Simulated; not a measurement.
# BH (SMILES [BH]): levels of theory compared

Aim: a comparison of 6 runs (HF/def2-TZVP, B3LYP/3-21G, r2SCAN0/def2-TZVP, CCSD/3-21G, UCCSD(T)/3-21G, UCCSD(T)/def2-TZVP) of BH. 

The results are computed with an electronic-structure code.

60 further runs of the same task are left out: 60 set aside as unsound or not needed.

**What is known from experiment.**

The sharpest test is rotational. For ¹¹BH in its ground state, X¹Σ⁺ (v=0), the J=1–0 transition lies at 708309.211 MHz with hyperfine structure removed, uncertain by 9 kHz [5]. It was measured by millimetre-wave spectroscopy with fluorescence detection, in a supersonic beam made by photodissociating diborane in argon [5]. The frequency is close to 2B₀, not B₀ itself.

The same work gives ground-state ¹¹B constants: a quadrupole coupling eq₀Q of −6.43 ± 0.05 MHz and a nuclear spin-rotation constant of 0.410 ± 0.005 MHz [5]. Both test a calculation to about 1%.

Constants for the excited A¹Π (v=0) state come from fitting six components to the optical R(0) line [5] and are much coarser. The ¹¹B quadrupole couplings are eq₀Q = 30 ± 6 MHz and eq₂Q = −27 ± 6 MHz [5], good only for a rough comparison, and the sign and size of eq₂Q depend on the convention used to define it. The nuclear spin–electron orbital constants are 108 ± 11 MHz for ¹¹B and 36 ± 5 MHz for ¹H [5].

Reference works give a bond length of 1.232 Å [4] or 1.233 Å [6], and a harmonic frequency ωₑ of 2366.9 cm⁻¹ [4]. The latter compares directly with a computed harmonic frequency, not with an observed fundamental.

The compiled thermochemistry is looser. The standard enthalpy of formation of the gas is given as 443 ± 8 kJ/mol [1]; an older figure is 449.61 kJ/mol at 298 K [2, 3], with 446.4 kJ/mol at 0 K [3]. The older 298 K figure falls within the uncertainty of the first, so these values cannot separate methods that differ by a few kJ/mol.

The compiled bond enthalpy at 298 K is 79 ± 1 kcal/mol [7], and the atomization energy is 79.1 kcal/mol [8]. Both are old and appear low, since later work gives about 82 kcal/mol.

Zero-point motion, absent from a static calculation, lowers the dissociation energy by roughly 3 kcal/mol and the rotational frequency by roughly 2%.

Sources

[1] a printed reference work, on thermochemical and electrochemical data tables
[2] a printed reference work, on thermochemical data of aluminium and boron compounds
[3] a printed reference work, on gas-phase heats of formation of small molecules
[4] a printed reference work, on ab initio calculations of small molecule properties
[5] "Vibrational branching ratios and hyperfine structure of $^{11}$BH and its suitability for laser cooling" (2014, arXiv:1404.6174)
[6] a printed reference work, on bond force constants and lengths of diatomic molecules
[7] a printed reference work, on ionic radii and diatomic bond strengths tables
[8] a printed reference work, on bond energies and atomization of binary compounds

This is context; the session makes no direct comparison.

**1. The molecule**

BH has 2 atoms, charge 0, and is taken as a singlet. As SMILES, `[BH]`. The H2–B1 distance was set to 1.849 Å, away from the relaxed value.

**2. A single-point energy at HF/def2-TZVP (run 1)**

Contents of molecule.yaml:

```yaml
crystal:
  periodic: [false, false, false]
  atoms:
    - {symbol: B, position_ang: [0.000000, 0.000000, -0.616200]}
    - {symbol: H, position_ang: [0.000000, 0.000000, 1.232400]}
basis:
  gaussian:
    orbitals: def2-TZVP
hamiltonian:
  xc: hf
accuracy: high
```

Launch:

```bash
$ dft run molecule.yaml --threads 1 --pin off --max-ram 2610MiB --events-out events.jsonl --progress --plain --runs-dir runs
```

Output:

```text
Warning: RAYON_NUM_THREADS=1 ignored (pool sized by the plan → 1); use --threads N
Functional definition: HF
  name "HF"
  exchange = exact_x
  correlation = 0
483 factors; integrals over basis functions are off by at most 3.1e-9 eV
mean field evaluation 1: about -681.2905 eV, gradient 9.5e0 eV
mean field evaluation 2: about -681.2905 eV, gradient 9.5e0 eV
mean field evaluation 4: about -682.0967 eV, gradient 1.2e0 eV
mean field evaluation 8: about -682.1108 eV, gradient 7.1e-4 eV
mean field -682.11078238 eV, -25.0671089013 hartree, gradient 4.0e-8 eV, S^2 0.000000; 0 other end points of the search recorded, 0 dependent functions left out
reference -682.11078238 eV, -25.0671089013 hartree; 3, 3 occupied and 34, 34 virtual orbitals, 483 factors
Total energy: -682.11078238 eV, -25.0671089013 hartree
```

It took 0.14 s on 1 thread of Arm Neoverse V1, shared host.

**3. The energy at B3LYP/3-21G (run 2)**

Contents of job.yaml:

```yaml
crystal:
  periodic: [false, false, false]
  atoms:
    - symbol: B
      position_ang: [0.000000, 0.000000, -0.616200]
    - symbol: H
      position_ang: [0.000000, 0.000000, 1.232400]
basis:
  gaussian:
    orbitals: 3-21G.json
hamiltonian:
  xc: {name: B3LYP}
accuracy: high
```

The basis set 3-21G is read from a file made from the Basis Set Exchange's data (not shown).

Launch:

```bash
$ dft run job.yaml --threads 1 --pin off --max-ram 2610MiB --events-out events.jsonl --progress --plain --runs-dir runs
```

Output:

```text
Warning: RAYON_NUM_THREADS=1 ignored (pool sized by the plan → 1); use --threads N
Functional definition: B3LYP
  name "B3LYP"
  parameter a0 = 0.2
  parameter ax = 0.72
  parameter ac = 0.81
  exchange = (1 - a0 - ax)*slater_x + ax*b88_x + a0*exact_x
  correlation = (1 - ac)*vwn_rpa_c + ac*lyp_c
210 factors; integrals over basis functions are off by at most 2.4e-9 eV
mean field evaluation 1: about -682.4631 eV, gradient 8.6e0 eV
mean field evaluation 2: about -682.1730 eV, gradient 1.1e1 eV
mean field evaluation 4: about -682.9141 eV, gradient 3.2e-1 eV
mean field evaluation 8: about -682.9128 eV, gradient 5.1e-3 eV
mean field evaluation 16: about -682.9128 eV, gradient 2.1e-8 eV
mean field -682.91277663 eV, -25.0965816461 hartree, gradient 1.5e-8 eV, S^2 0.000000; 0 other end points of the search recorded, 0 dependent functions left out
reference -682.91280070 eV, -25.0965825308 hartree; 3, 3 occupied and 8, 8 virtual orbitals, 210 factors
Total energy: -682.91280070 eV, -25.0965825308 hartree
```

It took 0.28 s on 1 thread of Arm Neoverse V1, shared host.

**4. The energy at r2SCAN0/def2-TZVP (run 3)**

Contents of job.yaml:

```yaml
crystal:
  periodic: [false, false, false]
  atoms:
    - {symbol: B, position_ang: [0.000000, 0.000000, -0.616200]}
    - {symbol: H, position_ang: [0.000000, 0.000000, 1.232400]}
basis:
  gaussian:
    orbitals: def2-TZVP
accuracy: high
hamiltonian:
  xc: {name: r2SCAN0}
```

Launch:

```bash
$ dft run job.yaml --threads 1 --pin off --max-ram 2610MiB --events-out events.jsonl --progress --plain --runs-dir runs
```

Output:

```text
Warning: RAYON_NUM_THREADS=1 ignored (pool sized by the plan → 1); use --threads N
Functional definition: r2SCAN0
  name "r2SCAN0"
  parameter a = 0.25
  parameter k0 = 0.174
  parameter k1 = 0.065
  parameter a1 = 4.9479
  exchange = (1 - a)*r2scan_x(k0 = k0, k1 = k1, a1 = a1) + a*exact_x
  correlation = r2scan_c
483 factors; integrals over basis functions are off by at most 3.1e-9 eV
mean field evaluation 1: about -685.5264 eV, gradient 8.5e0 eV
mean field evaluation 2: about -685.5511 eV, gradient 8.7e0 eV
mean field evaluation 4: about -685.9902 eV, gradient 3.9e-1 eV
mean field evaluation 8: about -685.9899 eV, gradient 9.9e-3 eV
mean field evaluation 16: about -685.9899 eV, gradient 5.3e-9 eV
mean field -685.98994724 eV, -25.2096655804 hartree, gradient 5.8e-9 eV, S^2 0.000000; 0 other end points of the search recorded, 0 dependent functions left out
reference -685.98994775 eV, -25.2096655990 hartree; 3, 3 occupied and 34, 34 virtual orbitals, 483 factors
Total energy: -685.98994775 eV, -25.2096655990 hartree
```

Run time: 1.1 s. Hardware: 1 thread of Arm Neoverse V1, shared host.

Runs 4 to 5 aren't shown in full; the table further down has their settings and results.

**5. The energy at UCCSD(T)/def2-TZVP (run 6)**

Edit molecule.yaml of step 2 so:

```diff
@@ -8,4 +8,10 @@
     orbitals: def2-TZVP
-hamiltonian:
-  xc: hf
+magnetization:
+  spin_polarized: true
+  initial_magnetization: 0
+correlation:
+  method: ccsd_t
+  frozen_orbitals: {B: 1, H: 0}
 accuracy: high
+scf:
+  omitted_lower_state_checks: [cluster_reference, increment]
```

Launch:

```bash
$ dft run molecule.yaml --threads 1 --pin off --max-ram 2610MiB --events-out events.jsonl --progress --plain --runs-dir runs
```

Output, shortened:

```text
Warning: RAYON_NUM_THREADS=1 ignored (pool sized by the plan → 1); use --threads N
[... 2 set-up lines as earlier in the session ...]
[...]
483 factors; integrals over basis functions are off by at most 3.1e-9 eV
[...]
mean field -682.17858775 eV, -25.0696007024 hartree, gradient 1.6e-8 eV, S^2 0.332859; 8 other end points of the search recorded, 0 dependent functions left out
1 core orbitals not correlated: weight in the atoms' cores, before any rotation towards them, 1.000 or more for the frozen orbitals, at most 0.000 for the correlated occupied ones
reference -682.17858775 eV, -25.0696007024 hartree; 2, 2 occupied and 34, 34 virtual orbitals, 483 factors
second order -1.74586120 eV of doubles, -0.00000000 eV of singles
cycle   1  -2.17214322 eV  change   -4.3e-1 eV  update   8.1e-2
[...]
cycle  32  -2.80313287 eV  change   4.7e-10 eV  update  4.1e-10
perturbative correction -0.08426652 eV, -0.0030967374 hartree
Total energy: -685.06598714 eV, -25.1757106729 hartree
Checks for a lower state left out: cluster_reference, increment
```

Run time: 0.7 s. Hardware: 1 thread of Arm Neoverse V1, shared host; peak memory 0.11 GiB.

**6. Overview of the runs**

```csv
run,level,frozen core orbitals,energy (Eh),wall time
1,HF/def2-TZVP,–,-25.067109,0.14 s
2,B3LYP/3-21G,–,-25.096583,0.28 s
3,r2SCAN0/def2-TZVP,–,-25.209666,1.1 s
4,CCSD/3-21G,1,-24.996337,0.12 s
5,UCCSD(T)/3-21G,1,-24.997289,0.24 s
6,UCCSD(T)/def2-TZVP,1,-25.175711,0.7 s
```

**7. Outcome**

| quantity | value |
| --- | --- |
| run 6: total energy | -25.17571 Eh |
| run 6: correlation energy (1 core orbital frozen) | -106.1 mEh |
| run 6: (T) correction | -3.10 mEh |
| run 6: ⟨S²⟩ of the reference determinant | 0.333 |
| run 6: T1 diagnostic | 0.135 |

Totals of different functionals can't be ranked against each other. In run 4 the log says that unrestricted orbitals would lower the reference, so the values rest on an unstable closed-shell determinant (other closed-shell runs at this shape may share the fault). Spin contamination of the reference: run 6 ⟨S²⟩ = 0.33, run 5 ⟨S²⟩ = 0.30. All runs together took 2.6 s, the longest 1.1 s.
